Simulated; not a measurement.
**One shape, several levels: C2H2O (SMILES C=C=O)**

Wanted: a comparison of 6 runs (BHLYP/STO-3G, r2SCAN0/STO-3G, revPBE/STO-3G, wB97X/STO-3G, CCSDT(Q)/STO-3G, CCSDTQ/STO-3G) of C2H2O. 

Program for the calculation: unnamed code.

57 further runs of the same task are left out: 10 that didn't finish, 47 set aside as unsound or not needed.

**Experimental background.**

Microwave spectroscopy of gaseous ketene gives, as compiled rm(ρ) parameters, C=C = 1.3140 ± 0.0062 Å, C=O = 1.1600 ± 0.0058 Å, C–H = 1.0740 ± 0.0019 Å and an H–C–H angle of 121.58 ± 0.29° [1]. The corresponding substitution (rs) values are C–H = 1.0825 ± 0.0015 Å and H–C–H = 122.56 ± 0.01° [1]. The two sets differ by 0.0085 Å and 0.98°, more than their quoted uncertainties, because the two conventions treat zero-point vibration differently. The compiled gas-phase dipole moment is 1.42 D [2], also given as 1.422 D [3].

In an argon matrix at 4 K, infrared spectra of the products of 2-cyclopentenone pyrolysis at 1300 K show the ν₂ band, the antisymmetric C=C=O stretch, at 2142 cm⁻¹, close to the band of carbon monoxide, and a weaker ketene band at 1380 cm⁻¹ [7]; the position of the latter suits the CH₂ scissoring mode. For CH₂C¹⁸O, formed in a co-deposited C₂H₂ + ¹⁸O₂ + H ice at 10 K, reflection–absorption infrared spectroscopy places ν₂ at 2106 cm⁻¹ [6]. The difference of 36 cm⁻¹ combines the isotopic redshift with the change of surroundings, so it is not a pure isotope shift. These are anharmonic fundamentals; a harmonic calculation should place ν₂ higher by a few tens of cm⁻¹.

The compiled enthalpy of combustion of the gas to CO₂ and liquid water is −1025.4 kJ/mol [4], with the same figure given for 298.15 K [5]. Combined with the standard formation enthalpies of the products, it implies a formation enthalpy of roughly −47 kJ/mol for gaseous ketene. The compiled formation enthalpies are more negative: −14.6 kcal/mol at 298.15 K [8], equivalent to the −61.1 kJ/mol given at 298 K [9], and −57.99 kJ/mol at 0 K [9]. These are old values, too negative by roughly 13 kJ/mol against modern evaluations, and are unsuitable as benchmarks.

Sources

[1] a printed reference work, on structures of free polyatomic molecules
[2] a printed reference work, on gas-phase electric dipole moments of small molecules
[3] a printed reference work, on electric dipole moments of small molecules
[4] a printed reference work, on combustion and vaporisation enthalpies of simple compounds
[5] a printed reference work, on standard thermochemical data of inorganic and organic substances
[6] "Formation of complex molecules in translucent clouds: Acetaldehyde, vinyl alcohol, ketene, and ethanol via nonenergetic processing of C2H2 ice" (2020, arXiv:2002.06971)
[7] "Thermal Decomposition of 2-Cyclopentenone" (2024, doi:10.1021/acs.jpca.4c05532)
[8] a printed reference work, on thermochemical properties of small carbon compounds
[9] a printed reference work, on gas-phase heats of formation of small molecules

The runs below aren't set against these values.

### 1 The molecule

The species is C2H2O (5 atoms), meant as a singlet with charge 0. SMILES: `C=C=O`. The O3–C2 distance was set to 1.735 Å, away from the relaxed value.

Bond lengths: C1–C2 1.307 Å, C1–H4 1.080 Å, C1–H5 1.080 Å. Angles: C2–C1–H4 119.5°, C2–C1–H5 119.5°, H4–C1–H5 121.1°. A long bond or contact: C2–O3 1.735 Å.

### 2 The energy at BHLYP/STO-3G (run 1)

File run.yaml:

```yaml
crystal:
  periodic: [false, false, false]
  atoms:
    - {symbol: C, position_ang: [-0.758625, 0.592580, -0.550782]}
    - {symbol: C, position_ang: [0.138475, -0.116220, 0.082418]}
    - {symbol: O, position_ang: [1.329000, -1.057000, 0.922700]}
    - {symbol: H, position_ang: [-1.600925, 0.096280, -1.009182]}
    - {symbol: H, position_ang: [-0.645325, 1.664980, -0.606882]}
basis:
  gaussian:
    orbitals: STO-3G
hamiltonian:
  xc: {name: BHLYP}
accuracy: high
```

Command:

```
$ dft run run.yaml --threads 1 --pin off --max-ram 2610MiB --events-out events.jsonl --progress --plain --runs-dir runs
```

Output:

```text
Warning: RAYON_NUM_THREADS=1 ignored (pool sized by the plan → 1); use --threads N
Functional definition: BHLYP
  name "BHLYP"
  parameter a = 0.5
  exchange = (1 - a)*b88_x + a*exact_x
  correlation = lyp_c
288 factors; integrals over basis functions are off by at most 2.0e-8 eV
mean field evaluation 1: about -4082.9563 eV, gradient 4.1e1 eV
mean field evaluation 2: about -3958.9525 eV, gradient 1.6e2 eV
mean field evaluation 4: about -4088.7471 eV, gradient 1.6e1 eV
mean field evaluation 8: about -4089.6076 eV, gradient 3.6e-1 eV
mean field evaluation 16: about -4089.5841 eV, gradient 5.8e-4 eV
mean field -4089.58408634 eV, -150.2894431532 hartree, gradient 3.2e-8 eV, S^2 0.000000; 0 other end points of the search recorded, 0 dependent functions left out
reference -4089.58410280 eV, -150.2894437583 hartree; 11, 11 occupied and 6, 6 virtual orbitals, 288 factors
Total energy: -4089.58410280 eV, -150.2894437583 hartree
```

It took 0.58 s on 1 thread of Intel Xeon Platinum 8488C (Sapphire Rapids), shared host; peak memory 0.11 GiB.

### 3 A single-point energy at r2SCAN0/STO-3G (run 2)

File input.yaml:

```yaml
crystal:
  periodic: [false, false, false]
  atoms:
    - symbol: C
      position_ang: [-0.758625, 0.592580, -0.550782]
    - symbol: C
      position_ang: [0.138475, -0.116220, 0.082418]
    - symbol: O
      position_ang: [1.329000, -1.057000, 0.922700]
    - symbol: H
      position_ang: [-1.600925, 0.096280, -1.009182]
    - symbol: H
      position_ang: [-0.645325, 1.664980, -0.606882]
basis:
  gaussian: {orbitals: STO-3G}
accuracy: high
hamiltonian: {xc: {name: r2SCAN0}}
```

Command:

```
$ dft run input.yaml --threads 1 --pin off --max-ram 2610MiB --events-out events.jsonl --progress --plain --runs-dir runs
```

Output:

```text
Warning: RAYON_NUM_THREADS=1 ignored (pool sized by the plan → 1); use --threads N
Functional definition: r2SCAN0
  name "r2SCAN0"
  parameter a = 0.25
  parameter k0 = 0.174
  parameter k1 = 0.065
  parameter a1 = 4.9479
  exchange = (1 - a)*r2scan_x(k0 = k0, k1 = k1, a1 = a1) + a*exact_x
  correlation = r2scan_c
288 factors; integrals over basis functions are off by at most 2.0e-8 eV
mean field evaluation 1: about -4084.7299 eV, gradient 3.7e1 eV
mean field evaluation 2: about -3945.6036 eV, gradient 1.4e2 eV
mean field evaluation 4: about -4085.8826 eV, gradient 3.2e1 eV
mean field evaluation 8: about -4087.9697 eV, gradient 2.2e1 eV
mean field evaluation 16: about -4089.8133 eV, gradient 1.0e-6 eV
mean field -4089.81333301 eV, -150.2978678132 hartree, gradient 3.0e-8 eV, S^2 0.000000; 0 other end points of the search recorded, 0 dependent functions left out
reference -4089.81333324 eV, -150.2978678217 hartree; 11, 11 occupied and 6, 6 virtual orbitals, 288 factors
Total energy: -4089.81333324 eV, -150.2978678217 hartree
```

Run time: 1.4 s. Hardware: 1 thread of Intel Xeon Platinum 8488C (Sapphire Rapids), shared host; peak memory 0.14 GiB.

Runs 3 to 5 aren't shown in full; the table further down has their settings and results.

### 4 A single-point energy at CCSDTQ/STO-3G (run 6)

File job.yaml:

```yaml
crystal:
  periodic: [false, false, false]
  atoms:
    - {symbol: C, position_ang: [-0.758625, 0.592580, -0.550782]}
    - {symbol: C, position_ang: [0.138475, -0.116220, 0.082418]}
    - {symbol: O, position_ang: [1.329000, -1.057000, 0.922700]}
    - {symbol: H, position_ang: [-1.600925, 0.096280, -1.009182]}
    - {symbol: H, position_ang: [-0.645325, 1.664980, -0.606882]}
basis:
  gaussian:
    orbitals: STO-3G
total_charge: 0
correlation:
  method: ccsdtq
  frozen_orbitals: {C: 1, H: 0, O: 1}
accuracy: high
scf:
  omitted_lower_state_checks: [cluster_reference, increment]
```

Command:

```
$ dft run job.yaml --threads 1 --pin off --max-ram 2610MiB --events-out events.jsonl --progress --plain --runs-dir runs
```

Output:

```text
Warning: RAYON_NUM_THREADS=1 ignored (pool sized by the plan → 1); use --threads N
[... 13 lines left out ...]
3 core orbitals not correlated: weight in the atoms' cores, before any rotation towards them, 1.000 or more for the frozen orbitals, at most 0.000 for the correlated occupied ones
[... 47 lines left out ...]
WARN: these amplitudes may be one of several solutions (largest doubles amplitude 0.56, level shift 0.00 eV)
Total energy: -4076.42185285 eV, -149.8057399941 hartree
Checks for a lower state left out: cluster_reference, increment
```

It took 11 s on 1 thread of Intel Xeon Platinum 8488C (Sapphire Rapids), shared host; peak memory 0.15 GiB.

### 5 Overview of the runs

```
run            level  frozen core orbitals  energy (Eh)  wall time
  1     BHLYP/STO-3G                     –  -150.289444     0.58 s
  2   r2SCAN0/STO-3G                     –  -150.297868      1.4 s
  3    revPBE/STO-3G                     –  -150.398315      0.7 s
  4     wB97X/STO-3G                     –  -150.356430      2.7 s
  5  CCSDT(Q)/STO-3G                     3  -149.811427     0.44 s
  6    CCSDTQ/STO-3G                     3  -149.805740       11 s
```

### 6 What came out

```
                                          quantity          value
                               run 6: total energy  -149.80574 Eh
run 6: correlation energy (3 core orbitals frozen)     -283.9 mEh
                              run 6: T1 diagnostic          0.148
```

What this shows: Totals of different functionals can't be ranked against each other. In runs 5, 6 the log says that unrestricted orbitals would lower the reference, so the values rest on an unstable closed-shell determinant (other closed-shell runs at this shape may share the fault). In runs 1, 2, 3, 4, 5, 6 the basis is minimal, so the values are rough. All runs together took 17 s, the longest 11 s.
